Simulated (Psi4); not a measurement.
# CH3I (SMILES CI): CCSD(T)/def2-SVPD (core potential)

What is the vertical singlet–triplet gap of CH3I at CCSD(T)/def2-SVPD (core potential)? 

Program for the calculation: Psi4 1.11.

1 further run of the same task is left out (set aside as unsound or not needed).

**What is known from experiment.**

The most precise values here come from optical frequency comb Fourier transform spectroscopy of the vapour in a multipass cell at 296 K. A fit to the ν₄ band, the degenerate asymmetric C–H stretch, places its origin at 3060.07846 ± 0.00003 cm⁻¹ [1]. The hot band ν₃+ν₄−ν₃ has its origin at 3062.04686 ± 0.00005 cm⁻¹ [1]; it starts from a molecule already excited in ν₃, the C–I stretch, and so is not a fundamental. The same fits give A = 5.144014 ± 0.000002 and B = 0.25033919 ± 0.00000003 cm⁻¹ for the v₄ = 1 state, and A = 5.147074 ± 0.000009 and B = 0.24852518 ± 0.00000002 cm⁻¹ for v₃ = v₄ = 1 [1]. These are constants of vibrationally excited states; for the ground state, a reference work gives B₀ = 0.250217 cm⁻¹ [3], and the 7501.31 MHz of another [2] is the same value in other units. The symmetric stretch ν₁ is centred at 2971 cm⁻¹ in the comb spectrum [1], against a compiled 2953.2 cm⁻¹ [3]; Fermi resonance with 2ν₅, and the way it is allowed for, may explain the difference. The other compiled fundamentals are ν₂ = 1250.8, ν₃ = 533.2, ν₅ = 1438.2 and ν₆ = 882.7 cm⁻¹, with ν₄ at 3060.3 cm⁻¹ [3].

The remaining values are taken from reference works and are not offered as fine tests. The C–H bond length is listed as 1.100 ± 0.01 Å, a dated value that is probably too long, and the C–I length as 2.140 ± 0.005 Å, both from spectroscopy [4]; another reference work gives 2.132 Å for C–I [5]. The dipole moment is given as 1.62 D [7] and, in an older value, as 1.59 D [6]. An older mean polarisability is 7.29 × 10⁻²⁴ cm³ [13]. The first ionisation energy is listed as 9.538 eV [3], and photoelectron values are 9.54 eV (vertical, e orbital) and 9.55 eV (adiabatic, to the ²E₃/₂ cation) [8]; the order of the last two is not significant at this precision. The A–X absorption continuum peaks at 38600 cm⁻¹ [3]. The C–I bond strength is 239 kJ/mol [11], or about 2.5 eV, while an old thermochemical value of 2.33 eV [3] appears too low. Relative to a static calculation without spin–orbit coupling, the C–H stretching fundamentals lie roughly 4 % below the harmonic wavenumbers, and spin–orbit coupling lowers both the first ionisation energy and the C–I dissociation energy by roughly 0.3 eV, the latter being lowered by a further 0.2 eV or so by zero-point motion. The gas-phase enthalpy of formation is 14.4 kJ/mol [10] and the proton affinity 691.7 kJ/mol [9]. The ¹²⁷I quadrupole coupling constant in the gas is −1934 MHz, and −1929 MHz in the deuterated species [12].

Sources

[1] "Line Positions and Intensities of the {\nu}$_4$ Band of Methyl Iodide Using Mid-Infrared Optical Frequency Comb Fourier Transform Spectroscopy" (2020, arXiv:2007.03718)
[2] a printed reference work, on rotational energy levels of symmetric rotor molecules
[3] a printed reference work, on electronic states and constants of methyl halide molecules
[4] a printed reference work, on bond lengths and angles of small carbon compounds
[5] a printed reference work, on hydrolysis kinetics and structure of acyl halides
[6] a printed reference work, on direct reactions of metals with organic halides
[7] a printed reference work, on permittivity and dipole moments of gases
[8] a printed reference work, on ionization energies of small gas-phase molecules
[9] a printed reference work, on gas-phase proton affinities of small molecules
[10] a printed reference work, on standard thermodynamic properties of chemical substances
[11] a printed reference work, on naming, properties and preparation of alkyl halides
[12] a printed reference work, on iodine nuclear quadrupole resonance frequencies and coupling constants
[13] a printed reference work, on dielectric and polar properties of organic molecules

The runs below aren't set against these values.

## Step 1: The molecule

The species is CH3I (5 atoms), meant as a singlet with charge 0. SMILES: `CI`. The coordinates come from a PBE0-D4/def2-TZVP relaxation.

Bond lengths: C1–I2 2.129 Å, C1–H3 1.086 Å, C1–H4 1.086 Å, C1–H5 1.086 Å. Angles: I2–C1–H3 107.7°, I2–C1–H4 107.7°, I2–C1–H5 107.7°, H3–C1–H4 111.2°, H3–C1–H5 111.2°, H4–C1–H5 111.2°.

## Step 2: A single-point energy at CCSD(T)/def2-SVPD (core potential)

File job.py:

```python
import psi4

psi4.set_memory(2200000000)
psi4.set_num_threads(1)
psi4.set_output_file('output.dat', False)

geom = psi4.geometry("""
0 1
C     -0.08333692    -0.30751513     0.28946825
I      0.69553260     2.56649374    -2.41593926
H      1.43742018    -1.68108146     0.19547327
H     -0.16673054     0.58093961     2.13661884
H     -1.88288532    -1.15881785    -0.20562110
units bohr
symmetry c1
""")

options = {'basis': 'def2-SVPD', 'puream': True, 'e_convergence': 1e-09, 'd_convergence': 1e-08, 'scf_type': 'pk', 'num_frozen_docc': 5}
psi4.set_options(options)

e = psi4.energy('ccsd(t)', molecule=geom)
print(f'ccsd(t) energy: {e:.10f} Eh')
```

Started as:

```sh
$ python job.py
```

output.dat:

```text
[...]
    !!!  WARNING: ECP capability is in beta. Please check occupations closely.  !!!
[...]
  Running in c1 symmetry.
[...]
  Nuclear repulsion =   61.822912964280881
[...]
  Multiplicity = 1
[...]
  Nalpha       = 17
  Nbeta        = 17
[...]
    Number of basis functions: 79
[...]
   @RHF iter   1:  -336.00129841545322   -2.59050e+00   7.94257e-03 DIIS/ADIIS
[...]
   @RHF iter  11:  -336.23593512366961   -1.01181e-11   8.36292e-09 DIIS
[...]
    Orbital Energies [Eh]
    ---------------------
    Doubly Occupied:
       1A    -11.291126     2A     -7.729749     3A     -5.586044
       4A     -5.574089     5A     -5.574089     6A     -2.281571
       7A     -2.276153     8A     -2.276153     9A     -2.263843
      10A     -2.263843    11A     -0.997361    12A     -0.838415
      13A     -0.607682    14A     -0.607679    15A     -0.467357
      16A     -0.361647    17A     -0.361647
[...]
  @RHF Final Energy:  -336.23593512366961
   => Energetics <=
    Nuclear Repulsion Energy =             61.8229129642808815
    One-Electron Energy =                -693.4008053770371589
    Two-Electron Energy =                 295.3419572890866220
    Total Energy =                       -336.2359351236696057
[...]
 Multipole Moments:
 ------------------------------------------------------------------------------------
     Multipole            Electronic (a.u.)      Nuclear  (a.u.)        Total (a.u.)
 ------------------------------------------------------------------------------------
 L = 1.  Multiply by 2.5417464519 to convert [e a0] to [Debye]
 Dipole X            :          4.3327991           -4.4814188           -0.1486197
 Dipole Y            :         15.9878933          -16.5362928           -0.5483994
 Dipole Z            :        -15.0500129           15.5662439            0.5162310
 Magnitude           :                                                    0.7676746
[...]
      * MP2 total energy                      = -336.521376554592791
[...]
      * CCSD total energy                     = -336.546636780360302
[...]
      * CCSD(T) total energy                  = -336.556045408571265
```

The script printed:

```text
ccsd(t) energy: -336.5560454086 Eh
```

It took 32 s on 1 thread of Intel Xeon Platinum 8259CL at 2.50GHz (Skylake/Cascade Lake), shared host; peak memory 0.43 GiB.

## Step 3: The triplet, same level

File ch3i.xyz:

```xyz
5
CH3I
C     -0.044100    -0.162730     0.153180
I      0.368060     1.358130    -1.278460
H      0.760650    -0.889590     0.103440
H     -0.088230     0.307420     1.130650
H     -0.996380    -0.613220    -0.108810
```

File run_ase.py:

```python
import numpy as np
from ase.calculators.psi4 import Psi4
from ase.io import read

atoms = read('ch3i.xyz')
calc = Psi4(atoms=atoms, method='ccsd(t)', basis='def2-SVPD', memory='2200MB', num_threads=1, charge=0, multiplicity=3, label='psi4-calc', reference='uhf')
calc.psi4.set_options({'puream': True, 'e_convergence': 1e-09, 'd_convergence': 1e-08, 'scf_type': 'pk', 'num_frozen_docc': 5, 'maxiter': 100})
atoms.calc = calc

print(f'energy: {atoms.get_potential_energy():.6f} eV')
```

Started as:

```sh
$ python run_ase.py
```

psi4-calc.dat:

```text
[...]
    !!!  WARNING: ECP capability is in beta. Please check occupations closely.  !!!
[...]
  Running in c1 symmetry.
[...]
  Nuclear repulsion =   61.822912910671484
[...]
  Multiplicity = 3
[...]
  Nalpha       = 18
  Nbeta        = 16
[...]
    Number of basis functions: 79
[...]
   @UHF iter   1:  -335.84356656419283   -2.44137e+00   7.76447e-03 DIIS/ADIIS
[...]
   @UHF iter  84:  -336.07787350892340   -1.67120e-11   3.49456e-09 DIIS
[...]
   @S^2 Observed:                2.021022078E+00
[...]
    Orbital Energies [Eh]
    ---------------------
    Alpha Occupied:
       1A    -11.222655     2A     -7.784759     3A     -5.646903
       4A     -5.628902     5A     -5.622016     6A     -2.339274
       7A     -2.334031     8A     -2.328128     9A     -2.315861
      10A     -2.314394    11A     -1.024948    12A     -0.886676
      13A     -0.590030    14A     -0.580440    15A     -0.533005
      16A     -0.462539    17A     -0.407997    18A     -0.200337
    Alpha Virtual:
      19A      0.077542    20A      0.082390    21A      0.085431
      22A      0.089217    23A      0.156927    24A      0.167729
      25A      0.170864    26A      0.192787    27A      0.204859
[...]
  @UHF Final Energy:  -336.07787350892340
   => Energetics <=
    Nuclear Repulsion Energy =             61.8229129106714836
    One-Electron Energy =                -692.4729339093781846
    Two-Electron Energy =                 294.5721474897833332
    Total Energy =                       -336.0778735089234033
  UHF NO Occupations:
  HONO-2 :   16  A 1.9940858
  HONO-1 :   17  A 1.0000000
[...]
 Multipole Moments:
 ------------------------------------------------------------------------------------
     Multipole            Electronic (a.u.)      Nuclear  (a.u.)        Total (a.u.)
 ------------------------------------------------------------------------------------
 L = 1.  Multiply by 2.5417464519 to convert [e a0] to [Debye]
 Dipole X            :          4.4253002           -4.4814188           -0.0561186
 Dipole Y            :         16.3299066          -16.5362928           -0.2063862
 Dipole Z            :        -15.3705037           15.5662439            0.1957402
 Magnitude           :                                                    0.2899289
[...]
      * MP2 total energy                      = -336.347549813707190
[...]
      * CCSD total energy                     = -336.376933583008565
[...]
      * CCSD(T) total energy                     = -336.385667711710823
```

Standard output:

```text
energy: -9153.520257 eV
```

Wall time 2.2 min (1 thread of Intel Xeon Platinum 8259CL at 2.50GHz (Skylake/Cascade Lake), shared host); peak memory 0.47 GiB.

## Step 4: What came out

Level: CCSD(T)/def2-SVPD (core potential), 5 core orbitals frozen.

| quantity | value |
| --- | --- |
| singlet: total energy | -336.55605 Eh |
| singlet: HOMO energy (Hartree–Fock orbitals) | -9.84 eV |
| singlet: LUMO energy (Hartree–Fock orbitals) | 1.54 eV |
| singlet: HOMO–LUMO gap (Hartree–Fock orbitals) | 11.38 eV |
| singlet: correlation energy (5 core orbitals frozen) | -320.1 mEh |
| singlet: (T) correction | -9.41 mEh |
| singlet: T1 diagnostic | 0.008 |
| triplet: total energy | -336.38567 Eh |
| triplet: HOMO energy (Hartree–Fock orbitals) (highest over α and β) | -5.45 eV |
| triplet: LUMO energy (Hartree–Fock orbitals) (lowest over α and β) | -1.55 eV |
| triplet: correlation energy (5 core orbitals frozen) | -307.8 mEh |
| triplet: (T) correction | -8.73 mEh |
| triplet: ⟨S²⟩ of the reference determinant | 2.021 |
| triplet: T1 diagnostic | 0.019 |
| vertical energy of the triplet above the singlet | 4.636 eV |

In words: At this shape the triplet lies 4.64 eV (447 kJ/mol) above the singlet. The triples (singlet) make up 2.9 % of the correlation energy. The triples (triplet) make up 2.8 % of the correlation energy.
